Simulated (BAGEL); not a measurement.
# CH4S (methanethiol): HF/6-31G(d) (density fitting with qzvpp-jkfit, spherical functions)

What is the vertical ionisation energy of CH4S (methanethiol) at HF/6-31G* (density fitting with qzvpp-jkfit, spherical functions)? 

The calculation is run with BAGEL 1.2.2.

**What is known from experiment.**

The best-established values are the rotational constants of the main isotopologue, CH₃³²SH, from a global fit to the torsional states vₜ = 0, 1 and 2: A = 3.4279249 ± 0.0000017, B = 0.4320294 ± 0.0000032 and C = 0.4132203 ± 0.0000021 cm⁻¹ [1]. The work includes millimetre and submillimetre spectra of the gas, taken at room temperature and 20–40 µbar [1]. The constants belong to the rho-axis system, so calculated principal-axis values of A and B must be transformed before comparison; C is unaffected by that rotation.

The same fit gives the threefold term of the methyl torsional barrier as V₃ = 441.69136 ± 0.00024 cm⁻¹, and an earlier fit printed beside it is lower by about 0.25 cm⁻¹ [1]. A compiled value is 443.029 ± 0.07 cm⁻¹ [2]. These differences exceed the fitting errors, perhaps because V₃ depends on the other terms in the torsional model.

Reference works give a first ionisation potential of 9.440 ± 0.005 eV [3], a proton affinity of 773.4 kJ/mol [6] and a total dipole moment of 1.52 D [7]. The standard enthalpy of formation of the gas is listed as −22.34 [4] and −22.3 kJ/mol [5], which agree within rounding. Relative to a static calculation, zero-point motion lowers the proton affinity by roughly 20 kJ/mol and normally leaves B and C slightly below their equilibrium values.

The compiled bond lengths are old microwave results: C–S 1.8170 ± 0.0002 Å and S–H 1.3298 ± 0.004 Å [9]. The narrow C–S uncertainty does not cover the difference between effective and equilibrium structures. The C–H length of 1.1045 ± 0.002 Å [9] is doubtful, being longer than is usual for a methyl C–H bond. Also doubtful for the free molecule is the methyl proton shift of 2.00 ppm [8], since such shifts are commonly tabulated for solutions.

Sources

[1] "Rotational spectroscopy of methyl mercaptan CH$_3$$^{32}$SH at millimeter and submillimeter wavelengths" (2019, arXiv:1908.07790)
[2] a printed reference work, on internal rotation barriers of small gas-phase molecules
[3] a printed reference work, on ionization potentials of molecular species
[4] a printed reference work, on thermodynamic data of sulfur compounds
[5] a printed reference work, on standard thermodynamic properties of carbon compounds
[6] a printed reference work, on gas-phase proton affinities of small molecules
[7] a printed reference work, on selected electric dipole moments of small molecules
[8] a printed reference work, on organic acidities, proton shifts and infrared bands
[9] a printed reference work, on bond lengths and angles of small carbon compounds

This is context; the session makes no direct comparison.

## 1. Starting point

CH4S: 6 atoms, total charge 0, spin state singlet. As SMILES, `CS`. The coordinates come from a GFN2-xTB relaxation.

Bond lengths: C1–S2 1.821 Å, C1–H3 1.086 Å, C1–H4 1.085 Å, C1–H5 1.086 Å, S2–H6 1.331 Å. Angles: C1–S2–H6 96.2°, S2–C1–H3 109.7°, S2–C1–H4 106.4°, S2–C1–H5 109.7°, H3–C1–H4 110.0°, H3–C1–H5 111.0°, H4–C1–H5 110.0°.

## 2. The energy at HF/6-31G(d) (density fitting with qzvpp-jkfit, spherical functions)

File input.json:

```json
{ "bagel": [

{
  "title": "molecule",
  "basis": "6-31gs.json",
  "df_basis": "qzvpp-jkfit",
  "angstrom": "true",
  "geometry": [
    { "atom": "C", "xyz": [   -0.147600,   -0.292240,   -0.383640 ] },
    { "atom": "S", "xyz": [    0.566370,    0.045410,    1.257020 ] },
    { "atom": "H", "xyz": [   -1.177690,    0.050770,   -0.412920 ] },
    { "atom": "H", "xyz": [   -0.111630,   -1.368700,   -0.517730 ] },
    { "atom": "H", "xyz": [    0.446400,    0.196670,   -1.149940 ] },
    { "atom": "H", "xyz": [    0.424140,    1.368100,    1.207200 ] }
  ]
},
{ "title": "hf" },
{ "title": "print", "file": "orbitals.molden", "orbitals": "true" }

]}
```

The basis set 6-31G* is read from a file made from the Basis Set Exchange's data (not shown).

On the command line:

```bash
$ BAGEL_NUM_THREADS=1 BAGEL input.json > input.out
```

What it wrote:

```text
* using 1 threads per process

  ===============================================================
  ===============================================================

  *** Geometry ***

  { "atom" : "C", "xyz" : [     -0.278924,     -0.552254,     -0.724975 ] },
  { "atom" : "S", "xyz" : [      1.070284,      0.085812,      2.375424 ] },
  { "atom" : "H", "xyz" : [     -2.225512,      0.095941,     -0.780306 ] },
  { "atom" : "H", "xyz" : [     -0.210950,     -2.586468,     -0.978368 ] },
  { "atom" : "H", "xyz" : [      0.843574,      0.371652,     -2.173072 ] },
  { "atom" : "H", "xyz" : [      0.801508,      2.585334,      2.281277 ] },

  Number of auxiliary basis functions:      275

  Since a DF basis is specified, we compute 2- and 3-index integrals:
    o Being stored without compression. Storage requirement is 0.004 GB

  Number of basis functions:       40
  Number of electrons      :       26

    * METHOD: MOLECULE                             0.05

  *** RHF ***

  === Nuclear Repulsion ===
    56.4144824538

      * DIIS with orbital gradients will be used.

  === RHF iteration (6-31gs.json) ===
      0       -437.65921922          0.01583480           0.01
      1       -437.69450013          0.00449019           0.01
      2       -437.69759880          0.00184652           0.01
      3       -437.69810725          0.00023932           0.01
      4       -437.69812132          0.00005786           0.01
      5       -437.69812247          0.00001309           0.01
      6       -437.69812252          0.00000319           0.01
      7       -437.69812253          0.00000083           0.01
      8       -437.69812253          0.00000018           0.01
      9       -437.69812253          0.00000005           0.01
     10       -437.69812253          0.00000002           0.01
     11       -437.69812253          0.00000000           0.01
    * SCF iteration converged.

    * Permanent dipole moment:
           (    0.291128,    -0.238594,     0.594021) a.u.

    * METHOD: HF                                   0.14

    * METHOD: PRINT                                0.00

  ===============================================================
```

Run time: 0.36 s. Hardware: 1 thread of Arm Neoverse V2, shared host.

## 3. The doublet cation at the same level

File job.json:

```json
{ "bagel" : [

{
  "title" : "molecule",
  "basis" : "6-31gs.json",
  "df_basis" : "qzvpp-jkfit",
  "angstrom" : true,
  "geometry" : [
    { "atom" : "C", "xyz" : [   -0.147600,   -0.292240,   -0.383640 ] },
    { "atom" : "S", "xyz" : [    0.566370,    0.045410,    1.257020 ] },
    { "atom" : "H", "xyz" : [   -1.177690,    0.050770,   -0.412920 ] },
    { "atom" : "H", "xyz" : [   -0.111630,   -1.368700,   -0.517730 ] },
    { "atom" : "H", "xyz" : [    0.446400,    0.196670,   -1.149940 ] },
    { "atom" : "H", "xyz" : [    0.424140,    1.368100,    1.207200 ] }
  ]
},
{ "title" : "uhf", "charge" : 1, "nopen" : 1 },
{ "title" : "print", "file" : "orbitals.molden", "orbitals" : true }

]}
```

The basis set 6-31G* is read from a file made from the Basis Set Exchange's data (not shown).

On the command line:

```bash
$ BAGEL_NUM_THREADS=1 BAGEL job.json > job.out
```

What it wrote:

```text
* using 1 threads per process

  ===============================================================
  ===============================================================

  *** Geometry ***

  { "atom" : "C", "xyz" : [     -0.278924,     -0.552254,     -0.724975 ] },
  { "atom" : "S", "xyz" : [      1.070284,      0.085812,      2.375424 ] },
  { "atom" : "H", "xyz" : [     -2.225512,      0.095941,     -0.780306 ] },
  { "atom" : "H", "xyz" : [     -0.210950,     -2.586468,     -0.978368 ] },
  { "atom" : "H", "xyz" : [      0.843574,      0.371652,     -2.173072 ] },
  { "atom" : "H", "xyz" : [      0.801508,      2.585334,      2.281277 ] },

  Number of auxiliary basis functions:      275

  Since a DF basis is specified, we compute 2- and 3-index integrals:
    o Being stored without compression. Storage requirement is 0.004 GB

  Number of basis functions:       40
  Number of electrons      :       26

    * METHOD: MOLECULE                             0.05

  *** Open-shell HF ***

  === Nuclear Repulsion ===
    56.4144824538

      * DIIS with orbital gradients will be used.

  === UHF iteration (6-31gs.json) ===
      0       -437.31728414          0.03513309           0.02
      1       -437.38173445          0.01069948           0.02
      2       -437.38882822          0.00419165           0.02
      3       -437.39015843          0.00170731           0.02
      4       -437.39058793          0.00047002           0.02
      5       -437.39064186          0.00016185           0.02
      6       -437.39065288          0.00002232           0.02
      7       -437.39065437          0.00000741           0.02
      8       -437.39065513          0.00000269           0.02
      9       -437.39065540          0.00000145           0.02
     10       -437.39065554          0.00000058           0.02
     11       -437.39065556          0.00000018           0.02
     12       -437.39065556          0.00000010           0.02
     13       -437.39065556          0.00000005           0.02
     14       -437.39065556          0.00000002           0.02
     15       -437.39065556          0.00000001           0.02
    * SCF iteration converged.

    * S^2 (UHF) is 0.7625

    * Permanent dipole moment:
           (    0.088413,    -0.439259,     0.107327) a.u.

    * METHOD: UHF                                  0.30

    * METHOD: PRINT                                0.00

  ===============================================================
```

Wall time 0.52 s (1 thread of Arm Neoverse V2, shared host).

## 4. What came out

At HF/6-31G* (density fitting with qzvpp-jkfit, spherical functions):

```
                                          quantity          value
                        singlet CH4S: total energy  -437.69812 Eh
                       singlet CH4S: dipole moment         1.79 D
                         singlet CH4S: HOMO energy       -9.67 eV
                         singlet CH4S: LUMO energy        4.77 eV
                       singlet CH4S: HOMO–LUMO gap       14.45 eV
                      doublet cation: total energy  -437.39066 Eh
                              doublet cation: ⟨S²⟩          0.762
vertical ionisation energy (to the doublet cation)       8.367 eV
```

The vertical ionisation energy comes to 8.37 eV (193 kcal/mol). −ε(HOMO) before ionisation, 9.67 eV, is 1.31 eV above this ionisation energy.
